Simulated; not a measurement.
**C4H10: basis-set convergence**

How large a basis does C4H10 need? Two functionals and correlated methods are run in growing sets.

Method: one geometry, several basis sets; program: unnamed code, Gaussian basis.

Plan: PBE0-D4/def2-SVP; ωB97M-V/def2-SVP; PBE0-D4/def2-QZVPP; ωB97M-V/def2-QZVPP; CCSD(T)/cc-pV(D+d)Z; CCSD(T)/cc-pV(T+d)Z; MP2/cc-pV(Q+d)Z; the functionals' def2-TZVPP values are taken from earlier runs.

**1. The geometry**

An earlier PBE0-D4 in a triple-zeta def2 set relaxation fixed the geometry.

SMILES `CC(C)C`, 14 atoms, charge 0, spin multiplicity 1.

Atoms are counted from 1 here; the program's logs count them from 0.

Bond lengths: C1–C2 1.522 Å, C1–H5 1.093 Å, C1–H6 1.093 Å, C1–H7 1.095 Å, C2–C3 1.522 Å, C2–C4 1.522 Å, C2–H8 1.098 Å, C3–H9 1.095 Å, C3–H10 1.093 Å, C3–H11 1.093 Å, C4–H12 1.093 Å, C4–H13 1.095 Å, C4–H14 1.093 Å. Angles: C2–C1–H5 111.4°, C2–C1–H6 111.4°, C2–C1–H7 110.6°, H5–C1–H6 107.9°, H5–C1–H7 107.7°, H6–C1–H7 107.7°, C1–C2–C3 111.0°, C1–C2–C4 111.0°, C1–C2–H8 107.9°, C3–C2–C4 111.0°, C3–C2–H8 107.9°, C4–C2–H8 107.9°, C2–C3–H9 110.6°, C2–C3–H10 111.4°, C2–C3–H11 111.4°, H9–C3–H10 107.7°, H9–C3–H11 107.7°, H10–C3–H11 107.9° and more.

**2. PBE0-D4 in def2-SVP**

in.yaml

```yaml
crystal:
  periodic: [false, false, false]
  atoms:
    - {symbol: C, position_ang: [-0.528345, 1.079996, -0.808996]}
    - {symbol: C, position_ang: [-0.330692, -0.011523, 0.232498]}
    - {symbol: C, position_ang: [0.860285, 0.298680, 1.127241]}
    - {symbol: C, position_ang: [-0.175161, -1.373191, -0.428478]}
    - {symbol: H, position_ang: [-1.400376, 0.879293, -1.436923]}
    - {symbol: H, position_ang: [-0.668738, 2.057760, -0.340723]}
    - {symbol: H, position_ang: [0.345142, 1.148601, -1.465745]}
    - {symbol: H, position_ang: [-1.228375, -0.042865, 0.863654]}
    - {symbol: H, position_ang: [1.783179, 0.340762, 0.539444]}
    - {symbol: H, position_ang: [0.991682, -0.466876, 1.896443]}
    - {symbol: H, position_ang: [0.742305, 1.262825, 1.628754]}
    - {symbol: H, position_ang: [-0.062142, -2.166959, 0.314602]}
    - {symbol: H, position_ang: [0.711568, -1.390691, -1.070673]}
    - {symbol: H, position_ang: [-1.040332, -1.615810, -1.051078]}
basis:
  gaussian: {orbitals: def2-SVP}
hamiltonian: {xc: pbe0, dispersion: d4}
output: {orbitals: {seedname: orbitals}}
```

On the command line:

```
$ dft run in.yaml --threads 2 --pin off --events-out ev --progress --plain --max-ram 32768MiB --backend cpu
```

Further steps of the session: ωB97M-V in def2-SVP; PBE0-D4 in def2-QZVPP; ωB97M-V in def2-QZVPP; CCSD(T) in cc-pV(D+d)Z; CCSD(T) in cc-pV(T+d)Z; MP2 in cc-pV(Q+d)Z.

Before running them: what should the planned runs give, taken together? Wanted: MP2 correlation recovered, cc-pV(D+d)Z; MP2 correlation recovered, cc-pV(T+d)Z; MP2 correlation recovered, cc-pV(Q+d)Z; CCSD(T) limit from def2 sets; PBE0-D4: double and triple zeta above quadruple; ωB97M-V: double and triple zeta above quadruple.

The runs gave:

```
                                                                 quantity          value
                                   MP2 correlation recovered, cc-pV(D+d)Z         74.2 %
                                   MP2 correlation recovered, cc-pV(T+d)Z         90.6 %
                                   MP2 correlation recovered, cc-pV(Q+d)Z         96.1 %
CCSD(T) limit from def2 sets (earlier runs) less the limit of this series         -9 meV
                          PBE0-D4: double and triple zeta above quadruple  4.92, 0.25 eV
                          ωB97M-V: double and triple zeta above quadruple  5.27, 0.25 eV
```

**Reading.** For PBE0-D4 the step from double to triple zeta gains 4.66 eV and the next only 0.25 eV. Correlation climbs from 74 % (cc-pV(D+d)Z) to 96 % (cc-pV(Q+d)Z) of the limit; Hartree-Fock is 0.083 eV from its own by then. A limit from the def2 sets, made apart, differs by 9 meV, a least measure of the doubt on such a limit. These are total energies; as a rule much of such shifts cancels in differences, which this series doesn't test. The LUMO of ωB97M-V is positive and keeps falling with the basis (3.38 to 1.93 eV): an unbound level that the basis holds in place.

**Sources of the measured values.**

The formation enthalpy of gaseous isobutane from the elements is compiled as $-134.5$ kJ/mol at 298 K [1] and $-106.5$ kJ/mol at 0 K [2]. Another compiled figure for 298 K, $-131.59$ kJ/mol [3], is an older one, and $-134.5$ kJ/mol is preferred because it lies close to modern evaluations. The 0 K value is the more direct one to compare with a calculation, once zero-point energy is included: a static atomisation energy exceeds the 0 K one by roughly 3.5 eV. An old compiled combustion enthalpy, $-683.4$ kcal/mol with liquid water as product [13], is too small in magnitude by about 2 kcal/mol.

Compiled bond lengths are 1.535 Å for C–C and 1.113 Å for C–H, the latter an average over inequivalent bonds [8]. Vibrational averaging lengthens C–H by roughly 0.02 Å over its equilibrium value, so the C–C length is the safer comparison. The barrier to methyl rotation about C–C is 16.2 kJ/mol in an old compilation [12].

The dipole moment is given as 0.13 D [5] and 0.132 D [6], both compiled; a calculation should reproduce a small but non-zero moment.

The compiled first ionisation energy, 10.6 eV [9], is near the adiabatic threshold and below the vertical energy. A compiled proton affinity of 683 kJ/mol [11] belongs to an older scale and is several kJ/mol too high. The tertiary C–H bond energy of 92 kcal/mol [10] is also old, and low against the usual 96 kcal/mol.

For hydrogen abstraction by methyl radicals, giving methane and *tert*-butyl, molecular modulation spectroscopy gave an Arrhenius activation energy of $36.6 \pm 0.7$ kJ/mol between 478 and 560 K [7]. This is a temperature slope of the rate, not a saddle-point height.

The measured positron binding energy, from resonant annihilation in low-pressure gas, is $41 \pm 3$ meV [4]. It tests only calculations that treat the positron explicitly, with its correlation to the electrons.

Sources

[1] a printed reference work, on hydrocarbon photochemistry in outer planet atmospheres
[2] a printed reference work, on standard thermodynamic properties of substances
[3] a printed reference work, on heat capacity and heats of formation for combustion
[4] "Effect of chlorination on positron binding to hydrocarbons: experiment and theory" (2021, arXiv:2104.05338)
[5] a printed reference work, on calculated versus experimental dipole moments of hydrocarbons
[6] a printed reference work, on permittivity and dipole moments of gases
[7] a printed reference work, on Arrhenius parameters of methyl radical hydrogen abstraction
[8] a printed reference work, on fitting interatomic potentials for hydrocarbons
[9] a printed reference work, on ionization and energy loss in detector gases
[10] a printed reference work, on gas-phase hydrogen abstraction by radicals from silanes
[11] a printed reference work, on proton affinities in chemical ionization mass spectrometry
[12] a printed reference work, on rotational constants, vibrational frequencies and rotation barriers of molecules
[13] a printed reference work, on heats of combustion of organic compounds

Wall-clock times with 14 atoms in the input, where recorded: CCSD(T)/cc-pV(D+d)Z single point, 6.5 s on 2 threads; MP2/cc-pV(Q+d)Z single point, 9.5 s on one NVIDIA H100 GPU, with 2 threads; CCSD(T)/cc-pV(T+d)Z single point, 10 s on one NVIDIA H100 GPU, with 2 threads. They ran on 2 threads of AMD EPYC 7R13, plus one NVIDIA H100 GPU for 2 of the runs. This isn't a like-for-like benchmark. The hosts and some GPUs were shared, and the program was a development build.
